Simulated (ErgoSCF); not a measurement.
# One shape, several levels: CO2 (SMILES O=C=O)

We compute a comparison of 6 runs (HF/STO-3G, HF/3-21G, HF/def2-SVP, HF/6-311G**, PBE0/6-31G, PBE0/def2-SVP) of CO2. 

The results are computed with ErgoSCF 3.8.

3 further runs of the same task are left out: 2 that didn't finish, 1 set aside as unsound or not needed.

**Experimental background.**

High-resolution infrared absorption of the gas in a long-path cell gives band centres for ¹²C¹⁶O₂ of 1932.477 ± 0.004 cm⁻¹ (3ν₂) and 2076.890 ± 0.003 cm⁻¹ (ν₁+ν₂), two levels mixed by Fermi resonance [2]. The second lies a few hundredths of a cm⁻¹ above the position calculated in the same paper from earlier constants [2], more than its quoted error but immaterial for electronic structure. In ¹³C¹⁶O₂ the ν₁+ν₂ band is at 2037.093 ± 0.006 cm⁻¹ [2]. Hot bands of ¹²C¹⁶O₂, which are differences between excited levels, lie at 2093.356 ± 0.004 and 2129.769 ± 0.005 cm⁻¹ [2].

Rotational constants of the excited ¹²C¹⁶O₂ levels, for the c and d components of the l-doublets, are 0.390723 and 0.391677 cm⁻¹ (3ν₂) and 0.390377 and 0.391311 cm⁻¹ (ν₁+ν₂) [2]. The c component of ν₁+ν₂ in ¹³C¹⁶O₂ has 0.39004 cm⁻¹ [2], almost unchanged because carbon sits at the centre of mass. None of these is an equilibrium constant.

Coherent Raman spectra taken in a laminar methane/air diffusion flame show the ν₁/2ν₂ Fermi dyad at 1285 and 1388 cm⁻¹, with hot-band peaks at 1265 and 1409 cm⁻¹ [13]. Neither main peak is a pure symmetric stretch; the harmonic frequency falls between them.

Reference works give a C=O length of 1.162 Å from spectroscopy [9], an average dipole polarizability of 2.911 × 10⁻²⁴ cm³ [11] and a proton affinity of 540.5 kJ/mol [12]. For the gas they give a formation enthalpy of −94.1 kcal/mol at 298 K [4], a standard entropy of 213.6 J/(mol K) [14] and a room-temperature Cv of 6.86 cal/(mol K) [5].

Oxygen K-edge energies come from photoion yield, calibrated on X-ray emission of helium-like nitrogen, and carry ±0.04 eV. The main resonance is a barely resolved blend, fitted with O 1s→π* at 535.334 eV and a component tentatively assigned to 3sσ at 535.582 eV [3]. Rydberg peaks follow at 538.487 eV (3pπu) and 539.595 eV (3dπg) [8]. Between them, 538.720 eV is a blend of 3pσu and 3pπu, while 538.908 and 539.197 eV are both assigned to 4sσg with 3pσu [3], so these three test single transitions less sharply.

Complexation energies converted from infrared enthalpies in liquid argon are −19.8 ± 0.8 kJ/mol with trimethylamine, averaged over ¹²CO₂ and ¹³CO₂ [10], and −16.6 ± 0.8 kJ/mol with dimethyl ether, quoted from earlier work [10].

Two-photon photoelectron spectra from an X-ray laser put the double core-hole ionisation potentials at 1173.2 ± 1.6 eV (both holes in one O 1s shell) and 848.6 ± 1.6 eV (one each in O 1s and C 1s) [6]. Electron coincidence measurements place the former 3.75 ± 0.4 eV below its counterpart in CO [7].

The most doubtful value is the change of ¹³C shielding caused by helium at room temperature, 2.47 ± 0.21 ppm mL/mol after subtraction of an estimated bulk susceptibility term [1]. It stands well above the calculation in the same paper [1], by more than the errors given for the two.

Sources

[1] "Weak intermolecular interactions in gas-phase NMR" (2011, arXiv:1107.5261)
[2] "Absorption Bands of Carbon Dioxide From 5.3 to 4.6 Microns" (1963, doi:10.6028/jres.067A.020)
[3] "A new benchmark of soft X-ray transition energies of Ne, CO2, and SF6: paving a pathway towards ppm accuracy" (2022, doi:10.1140/epjd/s10053-022-00355-0)
[4] a printed reference work, on thermochemistry and bonding of p-block element oxides
[5] a printed reference work, on kinetic theory and specific heats of gases
[6] "Experimental Verification of the Chemical Sensitivity of Two-Site Double Core-Hole States Formed by an X-ray FEL" (2012, arXiv:1205.0423)
[7] "Specific chemical bond relaxation unravelled by analysis of shake-up satellites in the oxygen single site double core hole spectrum of CO$_2$" (2021, arXiv:2105.13918)
[8] "A new benchmark of soft X-ray transition energies of Ne, CO$_2$, and SF$_6$: paving a pathway towards ppm accuracy" (2022, arXiv:2203.03725)
[9] a printed reference work, on spectroscopic constants of small gas molecules
[10] "A Combined Experimental/Quantum-Chemical Study of Tetrel, Pnictogen, and Chalcogen Bonds of Linear Triatomic Molecules" (2021, doi:10.3390/molecules26226767)
[11] a printed reference work, on average electric dipole polarizabilities of molecules
[12] a printed reference work, on gas-phase proton affinities of small molecules
[13] "The ro-vibrational $\nu_2$ mode spectrum of methane investigated by ultrabroadband coherent Raman spectroscopy" (2023, arXiv:2307.12740)
[14] a printed reference work, on thermochemical and physical properties of inorganic compounds

The runs below aren't set against these values.

### Step 1. The system as given

CO2 has 3 atoms, charge 0, and is taken as a singlet. As SMILES, `O=C=O`. The coordinates come from a GFN2-xTB relaxation.

Bond lengths: O1–C2 1.144 Å, C2–O3 1.144 Å. Angles: O1–C2–O3 180.0°.

### Step 2. The energy at HF/STO-3G (run 1)

File input.xyz:

```xyz
3
CO2
O      0.367370    -1.079490     0.087210
C      0.000170     0.000090     0.000100
O     -0.367540     1.079400    -0.087300
```

File run.inp:

```
# single point, CO2
set_nthreads("env")
molecule "input.xyz"
tmpdir = "."
charge = 0
scf.use_diagonalization = 1
scf.output_mulliken_pop = 1
scf.max_number_of_iterations = 120
basis = "STO-3G"
run "HF"
```

The basis set STO-3G is read from a file made from the Basis Set Exchange's data (not shown).

The run is started by

```
$ ergo run.inp
```

Standard output:

```text
[...]
INSC SCF_general constructor, number of basis functions: 15
[...]
INSC Energy   1 =       -161.69668065860
[...]
INDE E_LUMO =          0.34164486841
[...]
INSC Energy  10 =       -185.05873737797  ( diff     -0.000000000002444 )
[...]
RESC CONVERGED after  10 iterations.
RESC FINAL ENERGY:       -185.05873737797
[...]
INSC SCF: dipole_moment_x [atomic units] =       0.00026330
INSC SCF: dipole_moment_y [atomic units] =       0.00022307
INSC SCF: dipole_moment_z [atomic units] =       0.00015771
[...]
```

Run time: 0.73 s. Hardware: 1 thread of Arm Neoverse V1, shared host; peak memory 0.26 GiB.

### Step 3. The energy at HF/3-21G (run 2)

File input.ego:

```
set_nthreads(1)
molecule_inline
O      0.69422869    -2.03994045     0.16480302
C      0.00032125     0.00017008     0.00018897
O     -0.69454994     2.03977038    -0.16497309
EOF
scf.use_diagonalization = 1
scf.output_mulliken_pop = 1
basis = "3-21G"
scf.max_number_of_iterations = 120
tmpdir = "."
run "HF"
```

The basis set 3-21G is read from a file made from the Basis Set Exchange's data (not shown).

The run is started by

```
$ ergo input.ego
```

Standard output:

```text
[...]
INSC SCF_general constructor, number of basis functions: 27
[...]
INSC Energy   1 =       -120.94455407929
[...]
INDE E_LUMO =          0.22114983665
[...]
INSC Energy  11 =       -186.56058797964  ( diff     -0.000000000003638 )
[...]
RESC CONVERGED after  11 iterations.
RESC FINAL ENERGY:       -186.56058797964
[...]
INSC SCF: dipole_moment_x [atomic units] =       0.00033431
INSC SCF: dipole_moment_y [atomic units] =       0.00030947
INSC SCF: dipole_moment_z [atomic units] =       0.00020275
[...]
```

It took 0.83 s on 1 thread of Arm Neoverse V1, shared host; peak memory 0.26 GiB.

### Step 4. The energy at HF/def2-SVP (run 3)

File geom.xyz:

```xyz
3
CO2
O      0.367370    -1.079490     0.087210
C      0.000170     0.000090     0.000100
O     -0.367540     1.079400    -0.087300
```

File ergo.in:

```
# CO2
set_nthreads("env")
molecule "geom.xyz"
scf.output_mulliken_pop = 1
tmpdir = "."
scf.use_diagonalization = 1
basis = "def2-SVP"
scf.max_number_of_iterations = 120
run "HF"
```

The basis set def2-SVP is read from a file made from the Basis Set Exchange's data (not shown).

The run is started by

```
$ ergo ergo.in
```

Standard output:

```text
[...]
INSC SCF_general constructor, number of basis functions: 42
[...]
INSC Energy   1 =        -83.65687406406
[...]
INDE E_LUMO =          0.21308232397
[...]
INSC Energy  12 =       -187.48718024742  ( diff     -0.000000000000739 )
[...]
RESC CONVERGED after  12 iterations.
RESC FINAL ENERGY:       -187.48718024742
[...]
INSC SCF: dipole_moment_x [atomic units] =       0.00034972
INSC SCF: dipole_moment_y [atomic units] =       0.00035214
INSC SCF: dipole_moment_z [atomic units] =       0.00021481
[...]
```

Run time: 3.3 s. Hardware: 1 thread of Arm Neoverse V1, shared host; peak memory 0.26 GiB.

Runs 4 to 5 aren't shown in full; the table further down has their settings and results.

### Step 5. The energy at PBE0/def2-SVP (run 6)

input.xyz is that of step 2.

File run.inp:

```
set_nthreads(1)
molecule "input.xyz"
XC.sparse_mode = 0
scf.use_diagonalization = 1
basis = "def2-SVP"
charge = 0
scf.max_number_of_iterations = 120
XC.radint = 1e-11
scf.output_mulliken_pop = 1
tmpdir = "."
XC.angint = 41
spin_polarization = 0
run "PBE0"
```

The basis set def2-SVP is read from a file made from the Basis Set Exchange's data (not shown).

The run is started by

```
$ ergo run.inp
```

Standard output:

```text
[...]
INDF Weighted mixed functional:
[...]
INSC Energy   1 =        -88.78153346829
[...]
INDE E_LUMO =          0.05561621591
[...]
INSC Energy  24 =       -188.24238026682  ( diff      0.000000000000227 )
[...]
RESC CONVERGED after  24 iterations.
RESC FINAL ENERGY:       -188.24238026682
[...]
INSC SCF: dipole_moment_x [atomic units] =       0.00023921
INSC SCF: dipole_moment_y [atomic units] =       0.00026363
INSC SCF: dipole_moment_z [atomic units] =       0.00014910
[...]
```

It took 8.4 s on 1 thread of Arm Neoverse V1, shared host; peak memory 0.26 GiB.

### Step 6. All runs side by side

```
run          level  integration grid  radint  energy (Eh)  dipole moment (D)  wall time
  1      HF/STO-3G                 –       –  -185.058737               0.00     0.73 s
  2       HF/3-21G                 –       –  -186.560588               0.00     0.83 s
  3    HF/def2-SVP                 –       –  -187.487180               0.00      3.3 s
  4    HF/6-311G**                 –       –  -187.687246               0.00      5.1 s
  5     PBE0/6-31G             Turbo   1e-11  -188.290692               0.00        2 s
  6  PBE0/def2-SVP             Turbo   1e-11  -188.242380               0.00      8.4 s
```

### Step 7. Summary of results

| quantity | value |
| --- | --- |
| run 6: total energy | -188.24238 Eh |
| run 6: dipole moment | 0.00 D |

In run 1 the basis is minimal, so the values are rough. All runs together took 20 s, the longest 8.4 s.
